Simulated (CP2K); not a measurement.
**CH4S (methanethiol): DFTB2**

Aim: the vertical singlet–triplet gap of CH4S (methanethiol) at DFTB2, from 2 runs. 

The calculation is run with CP2K 2026.2.

4 further runs of the same task are left out: 1 that didn't finish, 3 set aside as unsound or not needed.

**What is known from experiment.**

The best-established values are the rotational constants of the main isotopologue, CH₃³²SH, from a global fit to the torsional states vₜ = 0, 1 and 2: A = 3.4279249 ± 0.0000017, B = 0.4320294 ± 0.0000032 and C = 0.4132203 ± 0.0000021 cm⁻¹ [1]. The work includes millimetre and submillimetre spectra of the gas, taken at room temperature and 20–40 µbar [1]. The constants belong to the rho-axis system, so calculated principal-axis values of A and B must be transformed before comparison; C is unaffected by that rotation.

The same fit gives the threefold term of the methyl torsional barrier as V₃ = 441.69136 ± 0.00024 cm⁻¹, and an earlier fit printed beside it is lower by about 0.25 cm⁻¹ [1]. A compiled value is 443.029 ± 0.07 cm⁻¹ [2]. These differences exceed the fitting errors, perhaps because V₃ depends on the other terms in the torsional model.

Reference works give a first ionisation potential of 9.440 ± 0.005 eV [3], a proton affinity of 773.4 kJ/mol [6] and a total dipole moment of 1.52 D [7]. The standard enthalpy of formation of the gas is listed as −22.34 [4] and −22.3 kJ/mol [5], which agree within rounding. Relative to a static calculation, zero-point motion lowers the proton affinity by roughly 20 kJ/mol and normally leaves B and C slightly below their equilibrium values.

The compiled bond lengths are old microwave results: C–S 1.8170 ± 0.0002 Å and S–H 1.3298 ± 0.004 Å [9]. The narrow C–S uncertainty does not cover the difference between effective and equilibrium structures. The C–H length of 1.1045 ± 0.002 Å [9] is doubtful, being longer than is usual for a methyl C–H bond. Also doubtful for the free molecule is the methyl proton shift of 2.00 ppm [8], since such shifts are commonly tabulated for solutions.

Sources

[1] "Rotational spectroscopy of methyl mercaptan CH$_3$$^{32}$SH at millimeter and submillimeter wavelengths" (2019, arXiv:1908.07790)
[2] a printed reference work, on internal rotation barriers of small gas-phase molecules
[3] a printed reference work, on ionization potentials of molecular species
[4] a printed reference work, on thermodynamic data of sulfur compounds
[5] a printed reference work, on standard thermodynamic properties of carbon compounds
[6] a printed reference work, on gas-phase proton affinities of small molecules
[7] a printed reference work, on selected electric dipole moments of small molecules
[8] a printed reference work, on organic acidities, proton shifts and infrared bands
[9] a printed reference work, on bond lengths and angles of small carbon compounds

This is context; the session makes no direct comparison.

## (1) The system as given

CH4S has 6 atoms, charge 0, and is taken as a singlet. As SMILES, `CS`. The coordinates come from a PBE0-D4/def2-TZVP relaxation.

Bond lengths: C1–S2 1.806 Å, C1–H3 1.089 Å, C1–H4 1.090 Å, C1–H5 1.089 Å, S2–H6 1.342 Å. Angles: C1–S2–H6 97.1°, S2–C1–H3 111.5°, S2–C1–H4 106.2°, S2–C1–H5 111.5°, H3–C1–H4 108.6°, H3–C1–H5 110.3°, H4–C1–H5 108.6°.

## (2) A single-point energy at DFTB2

Input file calc.inp:

```
&global
   project_name calc
   run_type ENERGY
   print_level MEDIUM
&end global

&force_eval
   method Quickstep
   &dft
      # Quickstep
      &qs
         method DFTB
         eps_default 1.0E-10
         &dftb
            self_consistent T
            &parameter
               param_file_path DFTB/scc
               param_file_name scc_parameter
               uff_force_field uff_table
            &end parameter
         &end dftb
      &end qs
      # isolated system
      &poisson
         periodic NONE
         poisson_solver ANALYTIC
      &end poisson
      # self-consistent field
      &scf
         scf_guess ATOMIC
         eps_scf 1.0E-06
         max_scf 100
         &diagonalization
            algorithm STANDARD
         &end diagonalization
         &mixing
            method DIRECT_P_MIXING
            alpha 0.4
         &end mixing
      &end scf
      &print
         &moments
            periodic F
            reference COM
            max_moment 1
         &end moments
         &mo ON
            energies T
            occupation_numbers T
            ndigits 6
            &each
               qs_scf 0
            &end each
            add_last NUMERIC
         &end mo
         &hirshfeld OFF
         &end hirshfeld
      &end print
   &end dft
   &subsys
      &cell
         abc 11.7 12.7 12.4
         periodic NONE
      &end cell
      &coord
         C      6.014580     6.060640     5.781115
         S      6.724310     6.385100     7.409945
         H      4.975690     6.383510     5.726215
         H      6.049870     4.979800     5.644305
         H      6.598350     6.529670     4.990055
         H      6.593050     7.720200     7.385715
      &end coord
   &end subsys
&end force_eval
```

The run is started by

```
$ OMP_NUM_THREADS=1 cp2k.psmp calc.inp > calc.out
```

What it wrote:

```text
CP2K| version string:                                       CP2K version 2026.2
[...]
 GLOBAL| Method name                                                        CP2K
[...]
 GLOBAL| Run type                                                         ENERGY
[...]
                             - Atoms:                                          6
[...]
                             - Spherical basis functions:                     17
[...]
 Number of electrons:                                                         14
[...]
     1 P_Mix/Diag. 0.40E+00    0.0     1.08191131        -4.6041345674 -4.60E+00
[...]
    10 DIIS/Diag.  0.31E-06    0.0     0.00000030        -5.6341350542 -8.18E-13
  *** SCF run converged in    10 steps ***
[...]
 TB_DIPOLE| Moment [Debye]         -0.46229935       0.54000022      -0.91178833
 TB_DIPOLE| Derivative [a.u.]       0.00000000       0.00000000       0.00000000
[...]
 ENERGY| Total FORCE_EVAL ( QS ) energy [hartree]             -5.634135054240092
[...]
```

Wall time 0.22 s (1 thread of Arm Neoverse V2, shared host).

## (3) The triplet

Input file gas.inp:

```
&GLOBAL
  PROJECT_NAME gas
  RUN_TYPE ENERGY
  PRINT_LEVEL MEDIUM
&END GLOBAL

&FORCE_EVAL
  METHOD QS
  &DFT
    MULTIPLICITY 3
    UNRESTRICTED_KOHN_SHAM T
    &QS
      METHOD DFTB
      EPS_DEFAULT 1.0E-10
      &DFTB
        SELF_CONSISTENT T
        &PARAMETER
          PARAM_FILE_PATH DFTB/scc
          PARAM_FILE_NAME scc_parameter
          UFF_FORCE_FIELD uff_table
        &END PARAMETER
      &END DFTB
    &END QS
    &POISSON
      PERIODIC NONE
      POISSON_SOLVER ANALYTIC
    &END POISSON
    # SCF settings
    &SCF
      SCF_GUESS ATOMIC
      EPS_SCF 1.0E-06
      MAX_SCF 100
      &DIAGONALIZATION
        ALGORITHM STANDARD
      &END DIAGONALIZATION
      &MIXING
        METHOD DIRECT_P_MIXING
        ALPHA 0.4
      &END MIXING
    &END SCF
    # extra output
    &PRINT
      &MOMENTS
        PERIODIC F
        REFERENCE COM
        MAX_MOMENT 1
      &END MOMENTS
      &MO ON
        ENERGIES T
        OCCUPATION_NUMBERS T
        NDIGITS 6
        &EACH
          QS_SCF 0
        &END EACH
        ADD_LAST NUMERIC
      &END MO
      &HIRSHFELD OFF
      &END HIRSHFELD
    &END PRINT
  &END DFT
  &SUBSYS
    &CELL
      ABC 11.7 12.7 12.4
      PERIODIC NONE
    &END CELL
    &COORD
      C      6.014580     6.060640     5.781115
      S      6.724310     6.385100     7.409945
      H      4.975690     6.383510     5.726215
      H      6.049870     4.979800     5.644305
      H      6.598350     6.529670     4.990055
      H      6.593050     7.720200     7.385715
    &END COORD
  &END SUBSYS
&END FORCE_EVAL
```

The run is started by

```
$ OMP_NUM_THREADS=1 cp2k.psmp -i gas.inp -o gas.out
```

What it wrote:

```text
CP2K| version string:                                       CP2K version 2026.2
[...]
 GLOBAL| Method name                                                        CP2K
[...]
 GLOBAL| Run type                                                         ENERGY
[...]
                             - Atoms:                                          6
[...]
                             - Spherical basis functions:                     17
[...]
 Number of electrons:                                                          8
[...]
     1 P_Mix/Diag. 0.40E+00    0.0     1.92611492        20.2841144785  2.03E+01
[...]
    12 DIIS/Diag.  0.10E-05    0.0     0.00000095        -5.4580071386 -1.62E-10
  *** SCF run converged in    12 steps ***
[...]
 TB_DIPOLE| Moment [Debye]         -0.38277665       0.44074489      -0.75621421
 TB_DIPOLE| Derivative [a.u.]       0.00000000       0.00000000       0.00000000
[...]
 ENERGY| Total FORCE_EVAL ( QS ) energy [hartree]             -5.458007138567280
[...]
```

Wall time 0.24 s (1 thread of Arm Neoverse V2, shared host).

## (4) What came out

Level: DFTB2.

| quantity | value |
| --- | --- |
| singlet: total energy | -5.63414 Eh |
| singlet: dipole moment (from atomic charges alone) | 1.16 D |
| singlet: HOMO energy | -5.96 eV |
| triplet: total energy | -5.45801 Eh |
| triplet: dipole moment (from atomic charges alone) | 0.96 D |
| triplet: HOMO energy (highest over α and β) | -1.25 eV |
| vertical energy of the triplet above the singlet | 4.793 eV |

What this shows: The method runs without spin polarisation, so open shells lack the exchange term that lowers high spin: such gaps come out too high and can have the wrong sign. At this shape the triplet lies 4.79 eV (111 kcal/mol) above the singlet. The dipole (singlet) comes from point charges on the atoms alone, without atomic dipoles, so it is partial. The dipole (triplet) comes from point charges on the atoms alone, without atomic dipoles, so it is partial.
